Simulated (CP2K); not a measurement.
# USVWN5/cc-pVTZ run of CH3 (methyl radical)

What is the energy change on altering one bond length of CH3 (methyl radical) at USVWN5/cc-pVTZ? 

The calculation is run with CP2K 2026.2.

1 further run of the same task is left out (set aside as unsound or not needed).

**What is known from experiment.**

The values concern the free radical, except for two hyperfine splittings taken in condensed surroundings.

The adiabatic ionisation energy from ZEKE photoelectron spectroscopy of the gas-phase radical is 9.8380 ± 0.0004 eV, as compiled in [4]. Other reference works give 9.843 eV [5] and 9.84 eV [6] for the first ionisation energy.

The compiled electron affinity is 0.08 ± 0.03 eV [1]. Photoelectron imaging at 3.5 eV of a fragment from photodissociated pyruvate anions gave an adiabatic value of about 0.1 eV; the fragment was identified as CH₃⁻ with the help of a molecular dynamics simulation [2]. This is a consistency check rather than a finer measurement.

The compiled enthalpy of formation at 298 K is 145.7 kJ/mol [7] or 146.7 kJ/mol [8], and a standard value of 145.7 kJ/mol also appears in [9]. At 0 K it is 150.0 kJ/mol [8], the more direct counterpart of a calculation without thermal terms. At 298.16 K the gas has a compiled heat capacity Cp of 9.25 cal/(mol K) and an entropy of 46.38 cal/(mol K) [3].

The compiled H₂C–H dissociation energy is 462 kJ/mol [5], which matches a bond enthalpy near 298 K. A static well depth lies higher by roughly 30 kJ/mol, mainly because the radical loses zero-point energy when the bond breaks.

The radical is planar, with H–C–H angles of 120° [11]. Compiled C–H lengths are 1.074 Å [5], 1.079 Å [11] and 1.091 Å [10]. The last is unusually long against the accepted length of about 1.08 Å, and the other two are not a test at the level of a few thousandths of an ångström.

The isotropic ¹³C coupling, measured by EPR in liquid solution, is 3.85 mT as compiled in [13]. Out-of-plane vibration mixes carbon s character into the singly occupied orbital, so a calculation at the fixed planar geometry should fall below this value.

For CD₃, made by 248 nm photolysis of CD₃CN in a frozen ionic liquid at 50 K, the line separation is 3.3 G, against a quoted literature value of 3.4 G; the lines overlap the signal of another radical [12]. A calculated proton coupling must be divided by about 6.5 before its magnitude is compared.

Sources

[1] a printed reference work, on electron affinities of molecules and radicals
[2] "Photochemistry of the pyruvate anion produces CO2, CO, CH3–, CH3, and a low energy electron" (2022, doi:10.1038/s41467-022-28582-4)
[3] a printed reference work, on ab initio thermochemistry of hydrogen abstraction reactions
[4] a printed reference work, on photoelectron spectroscopy and thermochemistry of reactive organic molecules
[5] a printed reference work, on structure and properties of AH3 type molecules
[6] a printed reference work, on gas-phase proton affinities and ionisation energies
[7] a printed reference work, on hydrocarbon photochemistry in outer planet atmospheres
[8] a printed reference work, on gas-phase enthalpies of formation of atmospheric species
[9] a printed reference work, on standard thermodynamic properties of chemical substances
[10] a printed reference work, on fitting interatomic potentials for hydrocarbons
[11] a printed reference work, on INDO calculated versus experimental small molecule geometries
[12] "EPR Study of Radicals in Irradiated Ionic Liquids and Implications for the Radiation Stability of Ionic Liquid-Based Extraction Systems" (2007, arXiv:physics/0703027)
[13] a printed reference work, on EPR hyperfine couplings of sigma-type organic radicals

This is context; the session makes no direct comparison.

## (1) The molecule

CH3: 4 atoms, total charge 0, spin state doublet. SMILES: `[CH3]`. Geometry: relaxed at PBE0-D4/def2-TZVP.

Bond lengths: C1–H2 1.080 Å, C1–H3 1.080 Å, C1–H4 1.080 Å. Angles: H2–C1–H3 120.0°, H2–C1–H4 120.0°, H3–C1–H4 120.0°.

## (2) A single-point energy at USVWN5/cc-pVTZ

The input, calc.inp:

```
&GLOBAL
 PROJECT calc
 RUN_TYPE ENERGY
 PRINT_LEVEL MEDIUM
&END GLOBAL

&FORCE_EVAL
 METHOD Quickstep
 &DFT
  BASIS_SET_FILE_NAME ./cc_pvtz.basis
  POTENTIAL_FILE_NAME POTENTIAL
  MULTIPLICITY 2
  LSD T
  &QS
   METHOD GAPW
   EPS_DEFAULT 1.0E-10
  &END QS
  &MGRID
   CUTOFF 280
   REL_CUTOFF 50
   NGRIDS 4
  &END MGRID
  &POISSON
   PERIODIC NONE
   POISSON_SOLVER MULTIPOLE
  &END POISSON
  &SCF
   SCF_GUESS ATOMIC
   EPS_SCF 1.0E-06
   MAX_SCF 40
   &OT
    MINIMIZER DIIS
    PRECONDITIONER FULL_ALL
   &END OT
   &OUTER_SCF
    EPS_SCF 1.0E-06
    MAX_SCF 10
   &END OUTER_SCF
  &END SCF
  &XC
   &XC_FUNCTIONAL
    &LDA_X
    &END LDA_X
    &LDA_C_VWN
    &END LDA_C_VWN
   &END XC_FUNCTIONAL
  &END XC
  &PRINT
   &MOMENTS
    PERIODIC F
    REFERENCE COM
    MAX_MOMENT 1
   &END MOMENTS
   &MO_CUBES
    NLUMO 1
    NHOMO -1
    WRITE_CUBE F
   &END MO_CUBES
   &LOWDIN ON
   &END LOWDIN
   &HIRSHFELD OFF
   &END HIRSHFELD
  &END PRINT
 &END DFT
 &SUBSYS
  &CELL
   ABC 8.7 8.6 8.2
   PERIODIC NONE
  &END CELL
  &COORD
   C      0.000000     0.000000     0.000000
   H      0.091200     0.901900     0.587200
   H     -0.883200    -0.167600    -0.598700
   H      0.792000    -0.734300     0.011400
  &END COORD
  &TOPOLOGY
   &CENTER_COORDINATES
   &END CENTER_COORDINATES
  &END TOPOLOGY
  &KIND C
   BASIS_SET cc-pVTZ
   POTENTIAL ALL
   LEBEDEV_GRID 194
   RADIAL_GRID 100
  &END KIND
  &KIND H
   BASIS_SET cc-pVTZ
   POTENTIAL ALL
   LEBEDEV_GRID 194
   RADIAL_GRID 100
  &END KIND
 &END SUBSYS
&END FORCE_EVAL
```

Run with:

```bash
$ OMP_NUM_THREADS=1 cp2k.psmp calc.inp > calc.out
```

Log:

```text
CP2K| version string:                                       CP2K version 2026.2
[...]
 GLOBAL| Method name                                                        CP2K
[...]
 GLOBAL| Run type                                                         ENERGY
[...]
 DFT| Spin unrestricted (spin-polarized) Kohn-Sham calculation               UKS
 DFT| Multiplicity                                                             2
[...]
 DFT| Charge                                                                   0
[...]
 FUNCTIONAL| LDA_X:
[...]
 FUNCTIONAL| LDA_C_VWN:
[...]
 QS| Method:                                                                GAPW
[...]
 QS| Density cutoff [a.u.]:                                                140.0
[...]
 QS| Relative density cutoff [a.u.]:                                        25.0
[...]
                             - Atoms:                                          4
[...]
                             - Spherical basis functions:                     72
[...]
 Number of electrons:                                                          5
[...]
     1 OT DIIS     0.15E+00    0.5     0.08159608       -38.5028411195 -3.85E+01
[...]
    19 OT DIIS     0.15E+00    0.5     0.00000089       -39.4421966060 -6.59E-10
  *** SCF run converged in    19 steps ***
[...]
  Overlap energy of the core charge distribution:               0.00000339921632
  Self energy of the core charge distribution:                -33.34416849565939
  Core Hamiltonian energy:                                     -5.86703966810915
  Hartree energy:                                              13.64198589939035
  Exchange-correlation energy:                                 -2.89585599960125
[...]
                     Mulliken Population Analysis
 #  Atom  Element  Kind  Atomic population (alpha,beta) Net charge  Spin moment
       1     C        1         3.734373     2.666355    -0.400728     1.068019
       2     H        2         0.421830     0.444503     0.133667    -0.022673
       3     H        2         0.421848     0.444521     0.133632    -0.022673
       4     H        2         0.421949     0.444622     0.133429    -0.022672
 # Total charge and spin        5.000000     4.000000     0.000000     1.000000
[...]
  Dipole moment [Debye]
    X= -0.1789282E-03 Y=  0.3752535E-03 Z= -0.8323347E-04  Total=      0.0004240
[...]
 WARNING : did not converge in ot_eigensolver
 number of iterations          299  exceeded maximum
 current gradient / target gradient   2.9866247730241856E-005  /    1.0000000000000001E-005
[...]
 HOMO - LUMO gap [eV] :    6.437941
 ENERGY| Total FORCE_EVAL ( QS ) energy [hartree]            -39.442196606019195
[...]
```

Run time: 12 s. Hardware: 1 thread of Arm Neoverse V2, shared host; peak memory 0.42 GiB.

## (3) The distorted shape at the same level

The input, calc.inp:

```
&GLOBAL
  PROJECT_NAME calc
  RUN_TYPE ENERGY
  PRINT_LEVEL MEDIUM
&END

&FORCE_EVAL
  METHOD Quickstep
  &DFT
    BASIS_SET_FILE_NAME ./cc_pvtz.basis
    POTENTIAL_FILE_NAME POTENTIAL
    MULTIPLICITY 2
    UNRESTRICTED_KOHN_SHAM T
    ! Quickstep
    &QS
      METHOD GAPW
      EPS_DEFAULT 1.0E-10
    &END
    &MGRID
      CUTOFF 280
      REL_CUTOFF 50
      NGRIDS 4
    &END
    &POISSON
      PERIODIC NONE
      POISSON_SOLVER MULTIPOLE
    &END
    ! SCF settings
    &SCF
      SCF_GUESS ATOMIC
      EPS_SCF 1.0E-06
      MAX_SCF 40
      &OT
        MINIMIZER DIIS
        PRECONDITIONER FULL_ALL
      &END
      &OUTER_SCF
        EPS_SCF 1.0E-06
        MAX_SCF 5
      &END
    &END
    &XC
      &XC_FUNCTIONAL
        &LDA_X
        &END
        &LDA_C_VWN
        &END
      &END
    &END
    ! extra output
    &PRINT
      &MOMENTS
        PERIODIC F
        REFERENCE COM
        MAX_MOMENT 1
      &END
      &MO_CUBES
        NLUMO 3
        NHOMO -1
        WRITE_CUBE F
      &END
      &LOWDIN ON
      &END
      &HIRSHFELD OFF
      &END
    &END
  &END
  ! atoms, cell and kinds
  &SUBSYS
    &CELL
      ABC 9.4 8.6 8.7
      PERIODIC NONE
    &END
    &COORD
      C      0.706523     0.134073     0.478935
      H      0.797723     1.035973     1.066135
      H     -0.883200    -0.167600    -0.598700
      H      1.498523    -0.600227     0.490335
    &END
    &TOPOLOGY
      &CENTER_COORDINATES
      &END
    &END
    &KIND C
      BASIS_SET cc-pVTZ
      POTENTIAL ALL
      LEBEDEV_GRID 194
      RADIAL_GRID 100
    &END
    &KIND H
      BASIS_SET cc-pVTZ
      POTENTIAL ALL
      LEBEDEV_GRID 194
      RADIAL_GRID 100
    &END
  &END
&END
```

Run with:

```bash
$ OMP_NUM_THREADS=1 cp2k.psmp -i calc.inp -o calc.out
```

Log, shortened:

```text
CP2K| version string:                                       CP2K version 2026.2
[...]
 GLOBAL| Method name                                                        CP2K
[...]
 GLOBAL| Run type                                                         ENERGY
[...]
 DFT| Spin unrestricted (spin-polarized) Kohn-Sham calculation               UKS
 DFT| Multiplicity                                                             2
[...]
 DFT| Charge                                                                   0
[...]
 FUNCTIONAL| LDA_X:
[...]
 FUNCTIONAL| LDA_C_VWN:
[...]
 QS| Method:                                                                GAPW
[...]
 QS| Density cutoff [a.u.]:                                                140.0
[...]
 QS| Relative density cutoff [a.u.]:                                        25.0
[...]
                             - Atoms:                                          4
[...]
                             - Spherical basis functions:                     72
[...]
 Number of electrons:                                                          5
[...]
     1 OT DIIS     0.15E+00    0.5     0.08189481       -38.5415405971 -3.85E+01
[...]
    22 OT DIIS     0.15E+00    0.6     0.00000048       -39.3131899785 -2.98E-10
  *** SCF run converged in    22 steps ***
[...]
  Overlap energy of the core charge distribution:               0.00000226619823
  Self energy of the core charge distribution:                -33.34416849565939
  Core Hamiltonian energy:                                     -6.21551224633324
  Hartree energy:                                              13.97933610466484
  Exchange-correlation energy:                                 -2.73138611608863
[...]
                     Mulliken Population Analysis
 #  Atom  Element  Kind  Atomic population (alpha,beta) Net charge  Spin moment
       1     C        1         3.803380     2.570061    -0.373441     1.233319
       2     H        2         0.412153     0.430084     0.157763    -0.017931
       3     H        2         0.372098     0.569549     0.058353    -0.197451
       4     H        2         0.412369     0.430306     0.157325    -0.017936
 # Total charge and spin        5.000000     4.000000    -0.000000     1.000000
[...]
  Dipole moment [Debye]
    X=  0.3092019E+00 Y=  0.5927023E-01 Z=  0.2103898E+00  Total=      0.3786590
[...]
 HOMO - LUMO gap [eV] :    4.197325
 ENERGY| Total FORCE_EVAL ( QS ) energy [hartree]            -39.313189978468934
[...]
```

Wall time 15 s (1 thread of Arm Neoverse V2, shared host); peak memory 0.44 GiB.

## (4) Summary of results

At USVWN5/cc-pVTZ:

| quantity | value |
| --- | --- |
| first shape: total energy | -39.44220 Eh |
| first shape: dipole moment | 0.00 D |
| first shape: HOMO energy (highest over α and β) | -5.30 eV |
| first shape: LUMO energy (lowest over α and β) | -3.43 eV |
| first shape: ⟨S²⟩ | 0.752 |
| distorted shape: total energy | -39.31319 Eh |
| distorted shape: dipole moment | 0.38 D |
| distorted shape: HOMO energy (highest over α and β) | -5.48 eV |
| distorted shape: LUMO energy (lowest over α and β) | -3.42 eV |
| distorted shape: ⟨S²⟩ | 0.787 |
| energy change with the C1–H3 bond stretched from 1.080 to 1.944 Å | 3.510 eV |

In words: With the C1–H3 bond stretched from 1.080 to 1.944 Å the energy rises by 3.51 eV (339 kJ/mol). The first shape isn't relaxed at this level, so the change isn't measured from a minimum.
